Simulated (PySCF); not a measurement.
# HF/3-21G run of Br2 (SMILES BrBr)

What is the vertical ionisation energy of Br2 at HF/3-21G? The job is set up through a Python script.

The calculation is run with PySCF 2.14.0.

3 further runs of the same task are left out: 3 set aside as unsound or not needed.

**Experimental background.**

Measured properties of the free Br₂ molecule

All values concern gaseous Br₂, and all except those from [15] are compiled in reference works. The equilibrium bond length of the ground state, from molecular spectroscopy, is 228.10 pm [2]. The rotational constants are Bₑ = 0.082107 cm⁻¹ and B₀ = 0.081948 cm⁻¹ [6]. For ⁷⁹Br₂ the harmonic wavenumber ωₑ is 325.321 cm⁻¹ from molecular spectroscopy [2] and 325.26 ± 0.1 cm⁻¹ from resonance Raman scattering of the gas [7]. Another compiled harmonic value is 323.2 cm⁻¹ [8]. The isotopologue matters at this level, since ωₑ of ⁷⁹Br⁸¹Br lies about 2 cm⁻¹ below that of ⁷⁹Br₂.

The spectroscopic dissociation energy D₀ is 1.9707 eV [2]. Spin-orbit coupling stabilises the separated atoms more than the molecule and lowers this energy by roughly 0.3 eV, which is decisive for a calculation that omits it; zero-point motion takes off a further 0.02 eV. At 298 K the bond dissociation energy is given as 46.1 kcal/mol [1] and 193 kJ/mol [3], which agree after conversion.

The formation enthalpy of the gas is 30.91 kJ/mol at 298 K, relative to liquid bromine [4], and 10.922 ± 0.03 kcal/mol at 0 K [5], where the stable element is solid. Both therefore include the cohesion of a condensed phase.

The first ionisation potential is 10.52 eV [12], and the average dipole polarizability is 7.02 × 10⁻²⁴ cm³ [11].

Two Rydberg states were reached from the ground state by (2+1) REMPI in a supersonic jet in helium, at a rotational temperature of about 25 K. The v = 1 level of [²Π₁/₂]c 5d; 0g⁺ was excited at a two-photon energy of about 81405 cm⁻¹ [15]. For the v = 2 level of [²Π₃/₂]c 6d; 0g⁺ the one-photon energy was 40666.5 cm⁻¹ [15], and the transition takes two such photons. These are energies of single vibronic levels, not vertical excitation energies.

Two other bond lengths are 2.284 Å [10] and an average length of 2.286 Å [9]; the equilibrium length above is the one to compare with a calculated energy minimum.

The electron affinity is less certain. It is given as 2.6 eV [14] and 2.53 eV [13], the latter an older value that later measurements place slightly lower.

An absorption maximum of 483 nm is given for ⁷⁹Br₂ [7]. It belongs to the ³Π(0u⁺) component and is not the maximum of the visible band as a whole, which lies near 415 nm.

Sources

[1] a printed reference work, on bond dissociation energies of gaseous molecules
[2] a printed reference work, on vibration-rotation spectra and constants of diatomic molecules
[3] a printed reference work, on chemical bond energies of small molecules
[4] a printed reference work, on standard thermodynamic data and third law
[5] a printed reference work, on enthalpies of formation of small gas molecules
[6] a printed reference work, on rotational constants and moments of inertia of molecules
[7] a printed reference work, on resonance Raman spectroscopy of diatomic species
[8] a printed reference work, on vibrational spectra and constants of diatomic molecules
[9] a printed reference work, on bond lengths and bond energies of small molecules
[10] a printed reference work, on preparation and properties of halogen fluorides
[11] a printed reference work, on average electric dipole polarizabilities of molecules
[12] a printed reference work, on ionic radii, ionisation potentials and electron affinities
[13] a printed reference work, on electron affinities and ionization energies of molecules
[14] a printed reference work, on molecular dipole moments, polarizabilities and electron affinities
[15] "Predissociation Dynamics of Br2 in the [2Π1/2]c5d; 0g+ and [2Π3/2]c6d; 0g+ Rydberg States by Velocity Map Imaging Study" (2022, doi:10.1021/acsomega.2c02921)

This is context; the session makes no direct comparison.

## Step 1: The structure to begin with

The species is Br2 (2 atoms), meant as a singlet with charge 0. As SMILES, `BrBr`. The coordinates come from a PBE0-D4/def2-TZVP relaxation.

Bond lengths: Br1–Br2 2.281 Å.

## Step 2: A single-point energy at HF/3-21G

File geometry.xyz:

```xyz
2

Br     0.972980    -0.325390     0.498520
Br    -0.972980     0.325390    -0.498520
```

File run.py:

```python
from pyscf import gto

mol = gto.M(
    atom='geometry.xyz',
    max_memory=1860,
    verbose=4,
    basis='3-21g',
    spin=0,
)

mf = mol.RHF()
mf.conv_tol = 1e-10
mf.kernel()
if not mf.converged:
    mf = mf.newton().run(mf.mo_coeff, mf.mo_occ)

etot = mf.e_tot
print(f'total energy: {etot:.8f} hartree')
```

On the command line:

```console
$ OMP_NUM_THREADS=1 python run.py
```

What it wrote:

```text
PySCF version 2.14.0

[INPUT] num. atoms = 2
[INPUT] num. electrons = 70
[INPUT] charge = 0
[INPUT] spin (= nelec alpha-beta = 2S) = 0
[INPUT] symmetry False subgroup None
[INPUT] Mole.unit = angstrom
[INPUT] Symbol           X                Y                Z      unit          X                Y                Z       unit  Magmom
[INPUT]  1 Br     0.972980000000  -0.325390000000   0.498520000000 AA    1.838665724679  -0.614897983672   0.942066267618 Bohr   0.0
[INPUT]  2 Br    -0.972980000000   0.325390000000  -0.498520000000 AA   -1.838665724679   0.614897983672  -0.942066267618 Bohr   0.0

nuclear repulsion = 284.153756979729
number of shells = 20
number of NR pGTOs = 108
number of NR cGTOs = 44
basis = 3-21g
ecp = {}

******** <class 'pyscf.scf.hf.RHF'> ********
method = RHF
initial guess = minao
damping factor = 0
level_shift factor = 0
DIIS = <class 'pyscf.scf.diis.CDIIS'>
diis_start_cycle = 1
diis_space = 8
diis_damp = 0
SCF conv_tol = 1e-10
SCF conv_tol_grad = None
SCF max_cycles = 50
direct_scf = True
direct_scf_tol = 1e-13
Set gradient conv threshold to 1e-05
Initial guess from minao.
init E= -5114.6248925747
  HOMO = -0.369376018766221  LUMO = -0.164017419767453  gap/eV = 5.58809
cycle= 1 E= -5120.06392748328  delta_E= -5.44  |g|= 0.148  |ddm|= 1.64
  HOMO = -0.399504535856453  LUMO = 0.01019393691514  gap/eV = 11.14846
cycle= 2 E= -5120.06952140245  delta_E= -0.00559  |g|= 0.0178  |ddm|= 0.234
  HOMO = -0.400704893562134  LUMO = 0.00848719492523564  gap/eV = 11.13468
cycle= 3 E= -5120.06968230132  delta_E= -0.000161  |g|= 0.00296  |ddm|= 0.0377
  HOMO = -0.400020307126974  LUMO = 0.00906706592667905  gap/eV = 11.13183
cycle= 4 E= -5120.06968642942  delta_E= -4.13e-06  |g|= 0.000285  |ddm|= 0.00698
  HOMO = -0.400160732757104  LUMO = 0.00889560760563357  gap/eV = 11.13099
cycle= 5 E= -5120.06968645944  delta_E= -3e-08  |g|= 3.34e-05  |ddm|= 0.000538
  HOMO = -0.400149528776234  LUMO = 0.00890742515704446  gap/eV = 11.13101
cycle= 6 E= -5120.06968645991  delta_E= -4.69e-10  |g|= 2.82e-06  |ddm|= 7.67e-05
  HOMO = -0.400150451170269  LUMO = 0.00890611254631002  gap/eV = 11.13100
cycle= 7 E= -5120.0696864599  delta_E= 1.09e-11  |g|= 2.25e-07  |ddm|= 5.61e-06
  HOMO = -0.400150457425581  LUMO = 0.00890609694380762  gap/eV = 11.13100
Extra cycle  E= -5120.0696864599  delta_E= -1.82e-12  |g|= 4.81e-08  |ddm|= 4.03e-07
converged SCF energy = -5120.0696864599
total energy: -5120.06968646 hartree
```

It took 0.62 s on 1 thread of Arm Neoverse V2, shared host; peak memory 0.12 GiB.

## Step 3: The doublet cation, same level

File input.py:

```python
from pyscf import gto, scf

molecule = gto.Mole()
molecule.atom = 'Br 0.972980 -0.325390 0.498520; Br -0.972980 0.325390 -0.498520'
molecule.verbose = 4
molecule.max_memory = 1860
molecule.basis = '3-21g'
molecule.charge = 1
molecule.spin = 1
molecule.build()

mf = scf.UHF(molecule)
mf.conv_tol = 1e-10
mf.kernel()
if not mf.converged:
    mf = mf.newton().run(mf.mo_coeff, mf.mo_occ)

energy = mf.e_tot
print('E = %.10f Eh' % energy)
```

On the command line:

```console
$ OMP_NUM_THREADS=1 python input.py
```

What it wrote:

```text
PySCF version 2.14.0

[INPUT] num. atoms = 2
[INPUT] num. electrons = 69
[INPUT] charge = 1
[INPUT] spin (= nelec alpha-beta = 2S) = 1
[INPUT] symmetry False subgroup None
[INPUT] Mole.unit = angstrom
[INPUT] Symbol           X                Y                Z      unit          X                Y                Z       unit  Magmom
[INPUT]  1 Br     0.972980000000  -0.325390000000   0.498520000000 AA    1.838665724679  -0.614897983672   0.942066267618 Bohr   0.0
[INPUT]  2 Br    -0.972980000000   0.325390000000  -0.498520000000 AA   -1.838665724679   0.614897983672  -0.942066267618 Bohr   0.0

nuclear repulsion = 284.153756979729
number of shells = 20
number of NR pGTOs = 108
number of NR cGTOs = 44
basis = 3-21g
ecp = {}

******** <class 'pyscf.scf.uhf.UHF'> ********
method = UHF
initial guess = minao
damping factor = 0
level_shift factor = 0
DIIS = <class 'pyscf.scf.diis.CDIIS'>
diis_start_cycle = 1
diis_space = 8
diis_damp = 0
SCF conv_tol = 1e-10
SCF conv_tol_grad = None
SCF max_cycles = 50
direct_scf = True
direct_scf_tol = 1e-13
number electrons alpha = 35  beta = 34
Set gradient conv threshold to 1e-05
init E= -5114.6248925747
[... the frontier-level lines of each cycle are left out ...]


cycle= 1 E= -5119.664410661  delta_E= -5.04  |g|= 0.165  |ddm|=  1.3
cycle= 2 E= -5119.68502158276  delta_E= -0.0206  |g|= 0.0278  |ddm|= 0.296
cycle= 3 E= -5119.68557297485  delta_E= -0.000551  |g|= 0.00624  |ddm|= 0.0498
cycle= 4 E= -5119.68561476073  delta_E= -4.18e-05  |g|= 0.00178  |ddm|= 0.0131
cycle= 5 E= -5119.68561872701  delta_E= -3.97e-06  |g|= 0.000377  |ddm|= 0.00476
cycle= 6 E= -5119.6856189205  delta_E= -1.93e-07  |g|= 4.37e-05  |ddm|= 0.00113
cycle= 7 E= -5119.68561892328  delta_E= -2.78e-09  |g|= 8.48e-06  |ddm|= 0.000116
cycle= 8 E= -5119.68561892337  delta_E= -9.55e-11  |g|= 1.52e-06  |ddm|= 2.29e-05
Extra cycle  E= -5119.68561892337  delta_E=    0  |g|= 6.39e-07  |ddm|= 2.78e-06
converged SCF energy = -5119.68561892337  <S^2> = 0.75411587  2S+1 = 2.0041116
E = -5119.6856189234 Eh
```

Wall time 0.58 s (1 thread of Arm Neoverse V2, shared host); peak memory 0.1 GiB.

## Step 4: Outcome

Level: HF/3-21G.

| quantity | value |
| --- | --- |
| singlet Br2: total energy | -5120.06969 Eh |
| singlet Br2: dipole moment | 0.00 D |
| singlet Br2: HOMO energy | -10.89 eV |
| singlet Br2: LUMO energy | 0.24 eV |
| singlet Br2: HOMO–LUMO gap | 11.13 eV |
| doublet cation: total energy | -5119.68562 Eh |
| doublet cation: HOMO energy (highest over α and β) | -18.28 eV |
| doublet cation: LUMO energy (lowest over α and β) | -10.03 eV |
| doublet cation: ⟨S²⟩ | 0.754 |
| vertical ionisation energy (to the doublet cation) | 10.451 eV |

What this shows: The vertical ionisation energy comes to 10.45 eV (1008 kJ/mol). −ε(HOMO) before ionisation, 10.89 eV, is 0.44 eV above this ionisation energy.
